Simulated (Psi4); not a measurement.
**NO2 (nitrogen dioxide) at UHF/cc-pVTZ (sweep point 3)**

What is the vertical electron affinity of NO2 (nitrogen dioxide) at UHF/cc-pVTZ (sweep point 3)? 

The calculation is run with Psi4 1.11.

**Experimental background.**

Nitrogen dioxide is a bent molecule. In the gas phase, a compiled structure gives an N–O bond length of 1.188 ± 0.005 Å and an O–N–O angle of 134.10 ± 0.25° [4].

Its compiled enthalpy of formation from the elements, for the ideal gas at 0 K, is 8.59 ± 0.2 kcal/mol [1]. At 298 K, reference works give 34.23 ± 0.5 kJ/mol [2] and 7.93 kcal/mol [3]. The second of these is about 33 kJ/mol, so the two differ by roughly 1 kJ/mol, more than the uncertainty attached to the first. The molar heat capacity of the gas at constant volume is listed as 6.9 cal/(mol K) at room temperature [8].

The first adiabatic ionisation energy is 9.586 ± 0.002 eV [6] and the electron affinity 2.273 eV [7], both compiled values. The gas-phase proton affinity is tabulated as 591.0 kJ/mol [5]. For the oxygen 1s level, a compilation of gas-phase photoelectron data gives a binding energy of 541.3 eV [11].

The permanent electric dipole moment is listed as 0.316 × 10⁻¹⁸ esu cm, and the mean polarisability volume as 30.2 × 10⁻²⁵ cm³ [9].

In the near infrared, the ν₁+3ν₃ combination band of the main isotopologue, ¹⁶O¹⁴N¹⁶O, is centred at 5984.7 cm⁻¹, a value quoted from earlier work [10]. The same band of ¹⁸O¹⁴N¹⁸O was first observed at 5854 cm⁻¹, with a Fourier-transform spectrometer coupled to an optical cavity that lengthens the absorption path [10]. That measurement was made at room temperature on a gas mixture at a total pressure of 8.2 mbar, prepared by oxygen exchange between NO₂ and H₂¹⁸O [10]. Replacing both oxygen atoms thus lowers the band centre by about 131 cm⁻¹. Because of anharmonicity, both centres lie below the corresponding sums of harmonic wavenumbers.

Sources

[1] a printed reference work, on enthalpies of formation of small gas molecules
[2] a printed reference work, on thermodynamic properties of minerals and nitrogen compounds
[3] a printed reference work, on thermochemical properties of nickel, niobium and nitrogen compounds
[4] a printed reference work, on bond lengths and angles of inorganic molecules
[5] a printed reference work, on gas-phase proton affinities and ionisation energies
[6] a printed reference work, on ionisation energies of gas-phase atoms and small molecules
[7] a printed reference work, on electron affinities and ionization of atoms and molecules
[8] a printed reference work, on kinetic theory and specific heats of gases
[9] a printed reference work, on physical properties of adsorbate gases and vapors
[10] "Experimental observation of the ν1+3ν3 combination bands of 16O14N18O and 18O14N18O in the near infrared spectral region" (2024, doi:10.1016/j.heliyon.2024.e24853)
[11] a printed reference work, on core-level binding energies from photoelectron spectroscopy

The runs below aren't set against these values.

## (1) The system as given

NO2 has 3 atoms, charge 0, and is taken as a doublet. SMILES: `[O]N=O`. The coordinates come from a GFN2-xTB relaxation.

Bond lengths: O1–N2 1.181 Å, N2–O3 1.181 Å. Angles: O1–N2–O3 137.9°.

## (2) The energy at UHF/cc-pVTZ (sweep point 3)

Input file calc.in:

```
memory 1.6 GB

molecule {
  0 2
  O      0.201690    -1.092400    -0.004860
  N     -0.247880    -0.008390    -0.136210
  O      0.046180     1.100790     0.141070
  symmetry c1
}

set basis cc-pVTZ
set reference uhf
set puream true
set scf_type pk
set maxiter 150

E, wfn = energy('hf', return_wfn=True)
```

Run with:

```console
psi4 calc.in calc.out -n 1
```

calc.out (excerpt; [...] marks lines left out):

```text
[...]
  Running in c1 symmetry.
[...]
  Nuclear repulsion =   65.567001235854448
[...]
  Multiplicity = 2
[...]
  Nalpha       = 12
  Nbeta        = 11
[...]
    Number of basis functions: 90
[...]
   @UHF iter   1:  -204.01302571739916   -4.55163e-01   5.79929e-03 ADIIS/DIIS
[...]
   @UHF iter  11:  -204.11289499413863   -8.90644e-08   6.39602e-07 DIIS
[...]
   @S^2 Observed:                7.683512295E-01
[...]
    Orbital Energies [Eh]
    ---------------------
    Alpha Occupied:
       1A    -20.683965     2A    -20.683816     3A    -15.874244
       4A     -1.687054     5A     -1.509993     6A     -0.965512
       7A     -0.841123     8A     -0.806555     9A     -0.771943
      10A     -0.600240    11A     -0.529759    12A     -0.488095
    Alpha Virtual:
      13A      0.087623    14A      0.368653    15A      0.432743
      16A      0.542818    17A      0.565729    18A      0.588027
      19A      0.672505    20A      0.727554    21A      0.776863
      22A      0.803102    23A      0.828037    24A      0.848168
      25A      0.854305    26A      1.112451    27A      1.112765
[...]
  @UHF Final Energy:  -204.11289499413863
   => Energetics <=
    Nuclear Repulsion Energy =             65.5670012358544483
    One-Electron Energy =                -409.4710294021739401
    Two-Electron Energy =                 139.7911331721808779
    Total Energy =                       -204.1128949941386281
  UHF NO Occupations:
  HONO-2 :   10  A 1.9970608
  HONO-1 :   11  A 1.9950423
[...]
 Multipole Moments:
 ------------------------------------------------------------------------------------
     Multipole            Electronic (a.u.)      Nuclear  (a.u.)        Total (a.u.)
 ------------------------------------------------------------------------------------
 L = 1.  Multiply by 2.5417464519 to convert [e a0] to [Debye]
 Dipole X            :         -0.2446298            0.0020984           -0.2425315
 Dipole Y            :         -0.0064232            0.0000625           -0.0063607
 Dipole Z            :          0.0000000            0.0000000            0.0000000
 Magnitude           :                                                    0.2426149
[...]
```

Wall time 5.4 s (1 thread of Intel Xeon Platinum 8488C (Sapphire Rapids), shared host); peak memory 0.34 GiB.

## (3) The singlet anion at the same level

Input file calc.in:

```
memory 1600 mb

molecule {
  -1 1
  O      0.201690    -1.092400    -0.004860
  N     -0.247880    -0.008390    -0.136210
  O      0.046180     1.100790     0.141070
  units angstrom
  symmetry c1
}

set puream true
set scf_type pk

e, wfn = energy("hf/cc-pVTZ", return_wfn=True)
print_variables()
```

Run with:

```console
psi4 calc.in calc.out -n 1
```

calc.out (excerpt; [...] marks lines left out):

```text
[...]
  Running in c1 symmetry.
[...]
  Nuclear repulsion =   65.567001235854448
[...]
  Multiplicity = 1
[...]
  Nalpha       = 12
  Nbeta        = 12
[...]
    Number of basis functions: 90
[...]
   @RHF iter   1:  -204.02583921396376   -4.67976e-01   5.40292e-03 DIIS/ADIIS
[...]
   @RHF iter   8:  -204.11055630366602   -1.00789e-07   8.47231e-07 DIIS
[...]
    Orbital Energies [Eh]
    ---------------------
    Doubly Occupied:
       1A    -20.294832     2A    -20.294748     3A    -15.434572
       4A     -1.299397     5A     -1.126787     6A     -0.574462
       7A     -0.440641     8A     -0.439076     9A     -0.403140
      10A     -0.227108    11A     -0.189749    12A     -0.056319
[...]
  @RHF Final Energy:  -204.11055630366602
   => Energetics <=
    Nuclear Repulsion Energy =             65.5670012358544483
    One-Electron Energy =                -417.7934983574750731
    Two-Electron Energy =                 148.1159408179546233
    Total Energy =                       -204.1105563036660158
[...]
 Multipole Moments:
 ------------------------------------------------------------------------------------
     Multipole            Electronic (a.u.)      Nuclear  (a.u.)        Total (a.u.)
 ------------------------------------------------------------------------------------
 L = 1.  Multiply by 2.5417464519 to convert [e a0] to [Debye]
 Dipole X            :          0.0343032            0.0020984            0.0364016
 Dipole Y            :          0.0021236            0.0000625            0.0021861
 Dipole Z            :          0.0000000            0.0000000            0.0000000
 Magnitude           :                                                    0.0364672
[...]
```

Run time: 4.5 s. Hardware: 1 thread of Intel Xeon Platinum 8488C (Sapphire Rapids), shared host; peak memory 0.34 GiB.

## (4) Outcome

At UHF/cc-pVTZ (sweep point 3):

| quantity | value |
| --- | --- |
| doublet NO2: total energy | -204.11289 Eh |
| doublet NO2: dipole moment | 0.62 D |
| doublet NO2: HOMO energy (highest over α and β) | -13.28 eV |
| doublet NO2: LUMO energy (lowest over α and β) | 1.54 eV |
| doublet NO2: ⟨S²⟩ | 0.768 |
| singlet anion: total energy | -204.11056 Eh |
| singlet anion: HOMO energy | -1.53 eV |
| singlet anion: LUMO energy | 12.41 eV |
| singlet anion: HOMO–LUMO gap (to an unbound level, set by the basis) | 13.95 eV |
| vertical electron affinity (to the singlet anion) | -0.064 eV |

In words: The anion lies 0.06 eV (1.5 kcal/mol) above the neutral: the electron isn't bound at this level, and such a value depends on the basis. Without diffuse functions anions come out too high. Hartree–Fock misses the correlation that binds many anions.
